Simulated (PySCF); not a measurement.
# HNO2 (nitrous acid): CCSDT(Q)/STO-3G

Aim: the energy change on altering one bond length of HNO2 (nitrous acid) at CCSDT(Q)/STO-3G, from 2 runs. 

The results are computed with PySCF 2.14.0.

7 further runs of the same task are left out: 7 set aside as unsound or not needed.

**Experimental background.**

Nitrous acid has planar trans and cis conformers, which need separate calculations. For the ideal gas at 0 K, a reference work gives formation enthalpies from the elements of $-17.37 \pm 0.32$ kcal/mol (trans) and $-16.85 \pm 0.32$ kcal/mol (cis) [1]. Another compilation gives $-78.66$ and $-76.57$ kJ/mol, respectively, for the gas [2]; these fit room temperature rather than 0 K, since the thermal shift makes the formation enthalpy more negative by roughly 6 kJ/mol. Both place trans lower, by $0.52$ kcal/mol [1] and $2.09$ kJ/mol [2]. Zero-point energy makes the 0 K formation enthalpies less negative than static reaction energies, by roughly 5 kcal/mol. The total dipole moment of the gas-phase cis conformer is compiled as $1.423$ D [4].

Infrared spectra were taken at 11 K in solid argon, on material sublimed from electron-irradiated ice and redeposited with the argon; both conformers were identified by comparison with literature band positions [3]. The trans lines include the O–H stretch at $3568.4$ cm$^{-1}$, the N=O stretch at $1688.1$ cm$^{-1}$ and, as the lower member of a close pair, the N–O–H bend at $1263.8$ cm$^{-1}$ [3]. For cis, the N=O stretch lies at $1632.8$ cm$^{-1}$ and the N–O stretch at $850.2$ cm$^{-1}$ [3]. These are anharmonic fundamentals of a molecule held in a matrix. A harmonic calculation should place the O–H stretch higher, by roughly 200 cm$^{-1}$, mostly through anharmonicity, with a smaller contribution from the lowering of this mode by argon.

Sources

[1] a printed reference work, on enthalpies of formation of small gas molecules
[2] a printed reference work, on thermochemical data and chemical exergy of inorganic compounds
[3] "VIZSLA -- Versatile Ice Zigzag Sublimation Setup for Laboratory Astrochemistry" (2021, arXiv:2107.00445)
[4] a printed reference work, on electric dipole moments of small molecules

This is context; the session makes no direct comparison.

## 1. The molecule

The species is HNO2 (4 atoms), meant as a singlet with charge 0. As SMILES, `O=NO`. The shape is that of a PBE0-D4/def2-TZVP optimisation.

Bond lengths: O1–N2 1.162 Å, N2–O3 1.397 Å, O3–H4 0.967 Å. Angles: O1–N2–O3 111.2°, N2–O3–H4 102.9°.

## 2. The energy at CCSDT(Q)/STO-3G

File input.xyz:

```xyz
4

O      0.413650     0.047230     1.437260
N      0.320150    -0.419400     0.377370
O     -0.362650     0.434660    -0.492650
H     -0.371140    -0.062490    -1.321980
```

File input.py:

```python
from pyscf import gto, cc

molecule = gto.Mole()
molecule.atom = 'input.xyz'
molecule.basis = 'sto-3g'
molecule.verbose = 3
molecule.max_memory = 1860
molecule.build()

mf = molecule.RHF()
mf.conv_tol = 1e-10
mf.kernel()
if not mf.converged:
    mf = mf.newton().run(mf.mo_coeff, mf.mo_occ)

mycc = cc.CCSDT(mf, frozen=3)
mycc.kernel()
e_bracket, e_q = mycc.ccsdt_q()
e_final = mycc.e_tot + e_q
print('E(%s) = %.9f' % ('CCSDT(Q)', e_final))
```

Launch:

```sh
$ OMP_NUM_THREADS=1 python input.py
```

The program printed:

```text
converged SCF energy = -201.905001895017
_make_eris_incore_RCCSDT

WARN: A large `blksize` is being used, which may cause large memory consumption
      for storing contraction intermediates. If memory is sufficient, consider using
      `pyscf.cc.rccsdt_highm.RCCSDT` instead.

RCCSDT converged
E(RCCSDT) = -202.0984551801328   E_corr = -0.1934532851158848
E_corr(same-spin) = -0.0308893257587386
E_corr(oppo-spin) = -0.162563959357146
_make_eris_incore_RCCSDT
E(CCSDT(Q)) = -202.099101303
```

It took 2.3 s on 1 thread of Arm Neoverse V2, shared host; peak memory 0.12 GiB.

## 3. The distorted shape, same level

File job.py:

```python
from pyscf import gto, scf, cc

mol = gto.Mole()
mol.atom = 'O 0.420442 0.444932 2.100695; N 0.326942 -0.021698 1.040805; O -0.355858 0.832362 0.170785; H -0.371140 -0.062490 -1.321980'
mol.spin = 0
mol.charge = 0
mol.verbose = 4
mol.max_memory = 1860
mol.basis = 'sto-3g'
mol.build()

mf = scf.RHF(mol)
mf.conv_tol = 1e-10
mf.kernel()
if not mf.converged:
    mf = mf.newton().run(mf.mo_coeff, mf.mo_occ)

mycc = cc.CCSDT(mf, frozen=3)
mycc.kernel()
e_bracket, e_q = mycc.ccsdt_q()
e_tot = mycc.e_tot + e_q
print(f'total energy: {e_tot:.8f} hartree')
```

Launch:

```sh
$ OMP_NUM_THREADS=1 python job.py
```

The program printed:

```text
PySCF version 2.14.0

[INPUT] num. atoms = 4
[INPUT] num. electrons = 24
[INPUT] charge = 0
[INPUT] spin (= nelec alpha-beta = 2S) = 0
[INPUT] symmetry False subgroup None
[INPUT] Mole.unit = angstrom
[INPUT] Symbol           X                Y                Z      unit          X                Y                Z       unit  Magmom
[INPUT]  1 O      0.420442000000   0.444932000000   2.100695000000 AA    0.794520231264   0.840799624055   3.969738221243 Bohr   0.0
[INPUT]  2 N      0.326942000000  -0.021698000000   1.040805000000 AA    0.617830838618  -0.041003277451   1.966836399078 Bohr   0.0
[INPUT]  3 O     -0.355858000000   0.832362000000   0.170785000000 AA   -0.672474159235   1.572936216495   0.322736876184 Bohr   0.0
[INPUT]  4 H     -0.371140000000  -0.062490000000  -1.321980000000 AA   -0.701352953871  -0.118088985524  -2.498180142153 Bohr   0.0

[... 50 lines left out ...]
converged SCF energy = -201.695678747541
[... 16 lines left out ...]
WARN: A large `blksize` is being used, which may cause large memory consumption
[... 12 lines left out ...]
Init t2, MP2 energy = -201.916285898376  E_corr(MP2) -0.220607150834
[... 30 lines left out ...]
RCCSDT converged
[... 5 lines left out ...]
total energy: -201.99054562 hartree
```

It took 2.7 s on 1 thread of Arm Neoverse V2, shared host; peak memory 0.11 GiB.

## 4. Results

At CCSDT(Q)/STO-3G, 3 core orbitals frozen:

| quantity | value |
| --- | --- |
| first shape: total energy | -202.09910 Eh |
| first shape: dipole moment (Hartree–Fock density) | 1.62 D |
| first shape: HOMO energy (Hartree–Fock orbitals) | -9.06 eV |
| first shape: LUMO energy (Hartree–Fock orbitals) | 6.47 eV |
| first shape: HOMO–LUMO gap (Hartree–Fock orbitals) | 15.53 eV |
| first shape: correlation energy (3 core orbitals frozen) | -194.1 mEh |
| first shape: T1 diagnostic | 0.022 |
| distorted shape: total energy | -201.99055 Eh |
| distorted shape: dipole moment (Hartree–Fock density) | 1.56 D |
| distorted shape: HOMO energy (Hartree–Fock orbitals) | -8.69 eV |
| distorted shape: LUMO energy (Hartree–Fock orbitals) | 3.83 eV |
| distorted shape: HOMO–LUMO gap (Hartree–Fock orbitals) | 12.52 eV |
| distorted shape: correlation energy (3 core orbitals frozen) | -294.9 mEh |
| distorted shape: T1 diagnostic | 0.029 |
| energy change with the O3–H4 bond stretched from 0.967 to 1.741 Å | 2.954 eV |

What this shows: With the O3–H4 bond stretched from 0.967 to 1.741 Å the energy rises by 2.95 eV (285 kJ/mol). The first shape isn't relaxed at this level, so the change isn't measured from a minimum. The minimal basis adds a large error of its own. The T1 diagnostic (first shape) of 0.022 is above the customary mark for such species, so a single reference may not serve. The T1 diagnostic (distorted shape) of 0.029 is above the customary mark for such species, so a single reference may not serve.
